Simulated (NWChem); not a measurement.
# BH (SMILES [BH]) at revPBE/def2-TZVPPD

Aim: the vertical singlet–triplet gap of BH at revPBE/def2-TZVPPD, from 2 runs. 

Program for the calculation: NWChem 7.3.0.

2 further runs of the same task are left out: 2 set aside as unsound or not needed.

**What is known from experiment.**

The sharpest test is rotational. For ¹¹BH in its ground state, X¹Σ⁺ (v=0), the J=1–0 transition lies at 708309.211 MHz with hyperfine structure removed, uncertain by 9 kHz [5]. It was measured by millimetre-wave spectroscopy with fluorescence detection, in a supersonic beam made by photodissociating diborane in argon [5]. The frequency is close to 2B₀, not B₀ itself.

The same work gives ground-state ¹¹B constants: a quadrupole coupling eq₀Q of −6.43 ± 0.05 MHz and a nuclear spin-rotation constant of 0.410 ± 0.005 MHz [5]. Both test a calculation to about 1%.

Constants for the excited A¹Π (v=0) state come from fitting six components to the optical R(0) line [5] and are much coarser. The ¹¹B quadrupole couplings are eq₀Q = 30 ± 6 MHz and eq₂Q = −27 ± 6 MHz [5], good only for a rough comparison, and the sign and size of eq₂Q depend on the convention used to define it. The nuclear spin–electron orbital constants are 108 ± 11 MHz for ¹¹B and 36 ± 5 MHz for ¹H [5].

Reference works give a bond length of 1.232 Å [4] or 1.233 Å [6], and a harmonic frequency ωₑ of 2366.9 cm⁻¹ [4]. The latter compares directly with a computed harmonic frequency, not with an observed fundamental.

The compiled thermochemistry is looser. The standard enthalpy of formation of the gas is given as 443 ± 8 kJ/mol [1]; an older figure is 449.61 kJ/mol at 298 K [2, 3], with 446.4 kJ/mol at 0 K [3]. The older 298 K figure falls within the uncertainty of the first, so these values cannot separate methods that differ by a few kJ/mol.

The compiled bond enthalpy at 298 K is 79 ± 1 kcal/mol [7], and the atomization energy is 79.1 kcal/mol [8]. Both are old and appear low, since later work gives about 82 kcal/mol.

Zero-point motion, absent from a static calculation, lowers the dissociation energy by roughly 3 kcal/mol and the rotational frequency by roughly 2%.

Sources

[1] a printed reference work, on thermochemical and electrochemical data tables
[2] a printed reference work, on thermochemical data of aluminium and boron compounds
[3] a printed reference work, on gas-phase heats of formation of small molecules
[4] a printed reference work, on ab initio calculations of small molecule properties
[5] "Vibrational branching ratios and hyperfine structure of $^{11}$BH and its suitability for laser cooling" (2014, arXiv:1404.6174)
[6] a printed reference work, on bond force constants and lengths of diatomic molecules
[7] a printed reference work, on ionic radii and diatomic bond strengths tables
[8] a printed reference work, on bond energies and atomization of binary compounds

This is context; the session makes no direct comparison.

## 1. The structure to begin with

BH has 2 atoms, charge 0, and is taken as a singlet. As SMILES, `[BH]`. The bond length is the measured one.

Bond lengths: B1–H2 1.232 Å.

## 2. Energy and forces at revPBE/def2-TZVPPD

Input file calc.nw:

```
start calc
title "BH revPBE"
memory total 2200 mb
geometry noautosym nocenter noautoz
   B        0.000000       0.000000       0.000000
   H        0.000000       0.000000       1.232400
end
basis "ao basis" spherical bse
   * library def2-TZVPPD
end
dft
   xc revpbe cpbe96
   grid xfine
   convergence energy 1e-08
   maxiter 100
   mulliken
end
task dft gradient
```

Run with:

```bash
$ nwchem calc.nw > calc.out
```

Output:

```text
[...]
          Wavefunction type:  closed shell.
          No. of atoms     :     2
          No. of electrons :     6
[...]
          Charge           :     0
          Spin multiplicity:     1
[...]
          AO basis - number of functions:    54
[...]
              XC Information
              --------------
                        RevPBE Exchange Functional  1.000
            Perdew 1991 LDA Correlation Functional  1.000 local
           PerdewBurkeErnz. Correlation Functional  1.000 non-local
[...]
 d= 0,ls=0.0,diis     1    -25.2689616896 -2.74D+01  6.04D-03  9.76D-02     0.9
[...]
 d= 0,ls=0.0,diis     7    -25.2846049235 -1.93D-10  1.51D-07  2.22D-11     5.2
         Total DFT energy =      -25.284604923482
      One electron energy =      -37.238771082864
           Coulomb energy =       14.090521552777
    Exchange-Corr. energy =       -4.283293274764
 Nuclear repulsion energy =        2.146937881368
[...]
      Total Density - Mulliken Population Analysis
     ---------------------------------------------
    Atom       Charge   Shell Charges
 -----------   ------   -------------------------------------------------------
    1 B    5     4.99   0.92  1.04  0.72  0.86  0.18  0.03  0.51  0.50  0.19  0.01  0.02  0.01  0.00
    2 H    1     1.01   0.27  0.52  0.17  0.00  0.02  0.03 -0.00
[...]
  wavefunction    = closed shell
                         DFT ENERGY GRADIENTS
    atom               coordinates                        gradient
                 x          y          z           x          y          z
   1 B       0.000000   0.000000   0.000000   -0.000000   0.000000   0.007424
   2 H       0.000000   0.000000   2.328898    0.000000  -0.000000  -0.007424
[...]
```

Run time: 7.5 s. Hardware: 1 thread of Intel Xeon Platinum 8259CL at 2.50GHz (Skylake/Cascade Lake), shared host; peak memory 0.12 GiB.

## 3. The triplet: a single-point energy at U-revPBE/def2-TZVPPD

Input file work.nw:

```
start work
memory 2200 mb

geometry units angstrom noautosym nocenter noautoz
   B     0.000000    0.000000    0.000000
   H     0.000000    0.000000    1.232400
end

basis spherical bse
   * library def2-TZVPPD
end

dft
   xc revpbe cpbe96
   mult 3
   grid xfine
   convergence energy 1e-08
   iterations 100
   mulliken
   print medium
end

task dft energy
```

Run with:

```bash
$ nwchem work.nw > work.out
```

Output:

```text
[...]
          Wavefunction type:  spin polarized.
          No. of atoms     :     2
          No. of electrons :     6
[...]
          Charge           :     0
          Spin multiplicity:     3
[...]
          AO basis - number of functions:    54
[...]
              XC Information
              --------------
                        RevPBE Exchange Functional  1.000
            Perdew 1991 LDA Correlation Functional  1.000 local
           PerdewBurkeErnz. Correlation Functional  1.000 non-local
[...]
 d= 0,ls=0.0,diis     1    -25.2035745074 -2.74D+01  8.22D-03  4.76D-02     1.6
[...]
 d= 0,ls=0.0,diis     8    -25.2491814524 -8.81D-10  2.73D-07  1.30D-10    10.3
[...]
         Total DFT energy =      -25.249181452378
      One electron energy =      -37.211073025634
           Coulomb energy =       14.125010650244
    Exchange-Corr. energy =       -4.310056958356
 Nuclear repulsion energy =        2.146937881368
[...]
      Total Density - Mulliken Population Analysis
     ---------------------------------------------
    Atom       Charge   Shell Charges
 -----------   ------   -------------------------------------------------------
    1 B    5     5.07   0.92  1.05  0.58  0.66  0.11  0.01  0.71  0.74  0.28  0.01  0.01  0.00  0.00
    2 H    1     0.93   0.24  0.48  0.17  0.00  0.02  0.01  0.00
[...]
      <S2> =      2.0014 (Exact =     2.0000)
[...]
```

It took 11 s on 1 thread of Intel Xeon Platinum 8259CL at 2.50GHz (Skylake/Cascade Lake), shared host; peak memory 0.11 GiB.

## 4. Summary of results

Level: revPBE/def2-TZVPPD.

```
                                        quantity         value
                           singlet: total energy  -25.28460 Eh
                          singlet: dipole moment        1.52 D
                            singlet: HOMO energy      -5.52 eV
                            singlet: LUMO energy      -3.40 eV
                          singlet: HOMO–LUMO gap       2.12 eV
               singlet: largest force on an atom    0.382 eV/Å
                           triplet: total energy  -25.24918 Eh
                          triplet: dipole moment        0.20 D
     triplet: HOMO energy (highest over α and β)      -4.30 eV
      triplet: LUMO energy (lowest over α and β)      -3.81 eV
                                   triplet: ⟨S²⟩         2.001
vertical energy of the triplet above the singlet      0.964 eV
```

At this shape the triplet lies 0.96 eV (22.2 kcal/mol) above the singlet. The largest force (singlet) is 0.38 eV/Å: the shape isn't a stationary point for this species at this level.
